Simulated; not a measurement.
# SiC: a relaxation

Aim: relax the cell and atoms of SiC.

Program: an electronic-structure code. Level of theory: DFT LDA, scalar-relativistic, plane waves, PAW. These are calculated values, not measurements.

**What was measured.**

The hexagonal space group P6₃mc covers several stackings of SiC, so each value below belongs to the polytype named.

For 6H at 292 K, polarised infrared reflectance puts the E1(TO) mode at 797.5 cm⁻¹ and the LO mode for E ⊥ c at a wavelength of 10.26 µm [2]. The TO value is a one-oscillator fit to a gray crystal, with reflectance scaled to a 97% maximum; the colour is linked to impurities that should not affect the main band [2].

For E ∥ c, A1(TO) is fitted at 787.8 cm⁻¹; its position is hard to constrain but clearly below that for E ⊥ c [2]. The corresponding A1(LO) is 966.9 cm⁻¹ with one oscillator and 968.9 cm⁻¹ with four [2]. Compiled 6H dielectric constants along c are 10.03 (static) and 6.70 (high-frequency) [3]. Their ratio, about 1.5, matches the squared LO/TO frequency ratio; this is a consistency check rather than independent support, since static constants of SiC are commonly derived from phonon frequencies by this very relation.

The four-oscillator fit adds weak features at 836.0 (broad), 883.7 and 888.5 cm⁻¹; the source suggests that impurities are connected with the strength of the folded modes [2]. A synthetic moissanite gem shows a further weak mode at 970.0 cm⁻¹ for E ⊥ c, which the source finds consistent with zone folding [2].

Hard X-ray photoemission from n-type 4H wafers, through about 10 nm of annealed SiO₂ on the Si face, gives C 1s at 282.7 eV, alike for four annealing atmospheres [6]. For the N₂-annealed sample, Si 1s lies at 1840.5 ± 0.1 eV, and Si 2s at 151.8 and 151.9 ± 0.1 eV with 6 and 4 keV photons [6]. These energies depend on the Fermi level, so splittings compare better with theory than absolute positions.

Compiled 6H bond lengths are 1.886 Å (three bonds) and 1.894 Å (along the stacking axis) [7]. Compiled cyclotron-resonance masses for 6H are 0.66 ± 0.02 (perpendicular) and 1.85 ± 0.03 m₀ (parallel) for holes, and 0.48 ± 0.02 m₀ for electrons (perpendicular) [8].

The compiled 6H indirect gap, 3.02 eV, is labelled room temperature [4] but matches the known low-temperature excitonic gap. Zero-point motion and exciton binding both place such an edge below a static quasiparticle gap.

Raman lines of a natural 6H grain from siliceous breccia include A1(LO) at 963.0 ± 0.3 cm⁻¹, below both infrared results, and E2(TO) at 762.0 and 783.0 ± 0.3 cm⁻¹ [1]. The E2 lines are unusual, lying some 5 cm⁻¹ below their customary positions.

Several compiled values are doubtful. The 4H c axis of 10.053 Å [3] is roughly 0.3% short. The 6H expansion along a, 4.3 × 10⁻⁶ /K [5], is too high for room temperature, where about 3 × 10⁻⁶ /K is usual. The 4H exciton binding energy of 35 meV [9] compares with a usual 20 meV. The 6H "optical phonon energy" of 0.104 eV [10] falls between the zone-centre TO and LO energies and represents neither.

Sources

[1] "Insight into the structural, elastic and electronic properties of a new orthorhombic 6O-SiC polytype" (2020, doi:10.1038/s41598-020-64415-4)
[2] "Optical properties of silicon carbide for astrophysical applications I. New laboratory infrared reflectance spectra and optical constants" (2008, arXiv:0803.1210)
[3] a printed reference work, on basic parameters of silicon carbide polytypes
[4] a printed reference work, on semiconductor band gaps, excitons and lattice parameters
[5] a printed reference work, on material properties of III-nitride semiconductors and SiC
[6] "Effects of nitridation on SiC/SiO$_2$ structures studied by hard X-ray photoelectron spectroscopy" (2019, arXiv:1912.06592)
[7] a printed reference work, on structural, mechanical and thermal properties of silicon carbide polytypes
[8] a printed reference work, on effective masses and transport in group IV semiconductors
[9] a printed reference work, on zinc oxide ultraviolet photodetectors and wide-gap semiconductors
[10] a printed reference work, on MESFET devices and semiconductor material properties

Compared below:

A printed reference work, textbook reports, for a bulk crystal of SiC at 300 K: lattice constant a 3.0806 Å; lattice constant c 15.1173 Å.

The results are compared with them further down.

## Step 1: Starting point

It takes space group P6_3mc (No. 186, hexagonal). The conventional cell has a = 3.077 Å, b = 3.077 Å, c = 15.098 Å, α = 90.00°, β = 90.00°, γ = 120.00°. Around Si (site symmetry 3m) lie 4 C at 1.88 to 1.89 Å. Around Si (site symmetry 3m) lie 4 C at 1.89 Å. Around C (site symmetry 3m) lie 4 Si at 1.88 to 1.89 Å. C (site symmetry 3m) is surrounded by 4 Si at 1.89 Å.

Coordinates:

```
CELL_PARAMETERS angstrom
3.07662 0.00000 0.00000
-1.53831 2.66443 0.00000
0.00000 0.00000 15.09808
ATOMIC_POSITIONS crystal
Si 0.33333 0.66667 0.83299
Si 0.66667 0.33333 0.33299
Si 0.66667 0.33333 0.66650
Si 0.33333 0.66667 0.16650
Si 0.00000 0.00000 0.49973
Si 0.00000 0.00000 0.99973
C 0.00000 0.00000 0.87437
C 0.00000 0.00000 0.37437
C 0.33333 0.66667 0.70800
C 0.66667 0.33333 0.20800
C 0.66667 0.33333 0.54152
C 0.33333 0.66667 0.04152
```

Source of the structure: the Materials Project (structure only).

## Step 2: A first look at the start

input.yaml reads:

```yaml
crystal:
  lattice:
    - [3.07662101, 0.0, 0.0]
    - [-1.53831051, 2.66443195, 0.0]
    - [0.0, 0.0, 15.09808432]
  atoms:
    - { symbol: Si, position: [0.33333333, 0.66666667, 0.83298615] }
    - { symbol: Si, position: [0.66666667, 0.33333333, 0.33298615] }
    - { symbol: Si, position: [0.66666667, 0.33333333, 0.6665006] }
    - { symbol: Si, position: [0.33333333, 0.66666667, 0.1665006] }
    - { symbol: Si, position: [0.0, 0.0, 0.49972942] }
    - { symbol: Si, position: [0.0, 0.0, 0.99972942] }
    - { symbol: C, position: [0.0, 0.0, 0.87436641] }
    - { symbol: C, position: [0.0, 0.0, 0.37436641] }
    - { symbol: C, position: [0.33333333, 0.66666667, 0.70799678] }
    - { symbol: C, position: [0.66666667, 0.33333333, 0.20799678] }
    - { symbol: C, position: [0.66666667, 0.33333333, 0.54152164] }
    - { symbol: C, position: [0.33333333, 0.66666667, 0.04152164] }
basis:
  ecutwfc: 420
kpoints:
  mp_grid: { grid: [6, 6, 2] }
hamiltonian:
  xc: lda
scf:
  occupations: { method: gaussian, width: 0.1 }
output:
  forces: true
  stress: true
  eigenvalues: true
```

Started as:

```
dft run input.yaml --threads 4 --pin off --max-ram 8192MiB --backend cpu --events-out ev --progress --plain --runs-dir out
```

Output, shortened:

```text
Warning: RAYON_NUM_THREADS=4 ignored (pool sized by the plan → 4); use --threads N
[...]
Pseudopotentials: kind: paw
Pseudopotential: Si, paw, valence charge 4, recommended cutoff 420 eV (normal), Si.paw
Pseudopotential: C, paw, valence charge 4, recommended cutoff 420 eV (normal), C.paw
Functional definition: SPW92
[...]
Crystal: 12 atoms, lattice volume = 123.766 Å³
Basis set: ecut = 420 eV, 2415 PW (Γ)
Bands: 36, of which v1, the nominal top of the filled ones, is band 24 counted from 1 (23 counted from 0)
Symmetry: 12 space group operations
Space group: P63mc (ITA 186), of the structure as read, at distance tolerance 5.0e-5 Å
k-points: 14 of 72
[...]
SCF iter   1: F=—  HF=-5113.181289 eV  |F-HF|=—  |Δ(HF+E_count)|=         —  Δρ=7.67e-3  dr2=7.52e-2  ethr=1.77e-3  ⟨swp⟩=6.9  Hψ=2638  notcnv=0  defer=8
[...]
SCF iter   6: F=-5113.159287 eV  HF=-5113.159287 eV  |F-HF|=1.30e-8  |Δ(HF+E_count)|=   1.03e-8  Δρ=6.15e-6  dr2=3.70e-8  ethr=2.08e-10  ⟨swp⟩=10.2  Hψ=2286  notcnv=0
[...]
SCF converged after 6 iterations
Free energy (F): -5113.159287 eV
[...]
E sigma→0 (E₀):  -5113.159287 eV
Fermi energy:    10.319355 eV
[...]
--- Forces (eV/Å), atoms counted from 1 ---
  atom   1  Si     0.00000000    -0.00000000     0.00300316
  atom   2  Si    -0.00000000     0.00000000     0.00300316
  atom   3  Si     0.00000000    -0.00000000     0.00376709
  atom   4  Si    -0.00000000     0.00000000     0.00376709
  atom   5  Si     0.00000000    -0.00000000     0.00658098
  atom   6  Si    -0.00000000     0.00000000     0.00658098
  atom   7  C      0.00000000     0.00000000    -0.00550390
  atom   8  C     -0.00000000    -0.00000000    -0.00550390
[...]
--- Stress (GPa, compression-positive) ---
       -3.730175      -0.000000      -0.000000
       -0.000000      -3.730175       0.000000
        0.000000      -0.000000      -3.924053
  P = ⅓ Tr σ = -3.7948 GPa (-37.948 kbar)
--- Band table (eV; the first three rows and the last of 14) ---
[...]
```

Run time: 2.3 s. Hardware: 4 threads of Intel Xeon at 2.70GHz, shared host; peak memory 0.4 GiB.

Read-out: pressure -3.8 GPa, largest force 0.01 eV/Å, gap on this mesh 1.98 eV. The gap decides the next run's mesh: 12×12×2 points and a smearing of 0.02 eV.

[end of part 1 of 2]
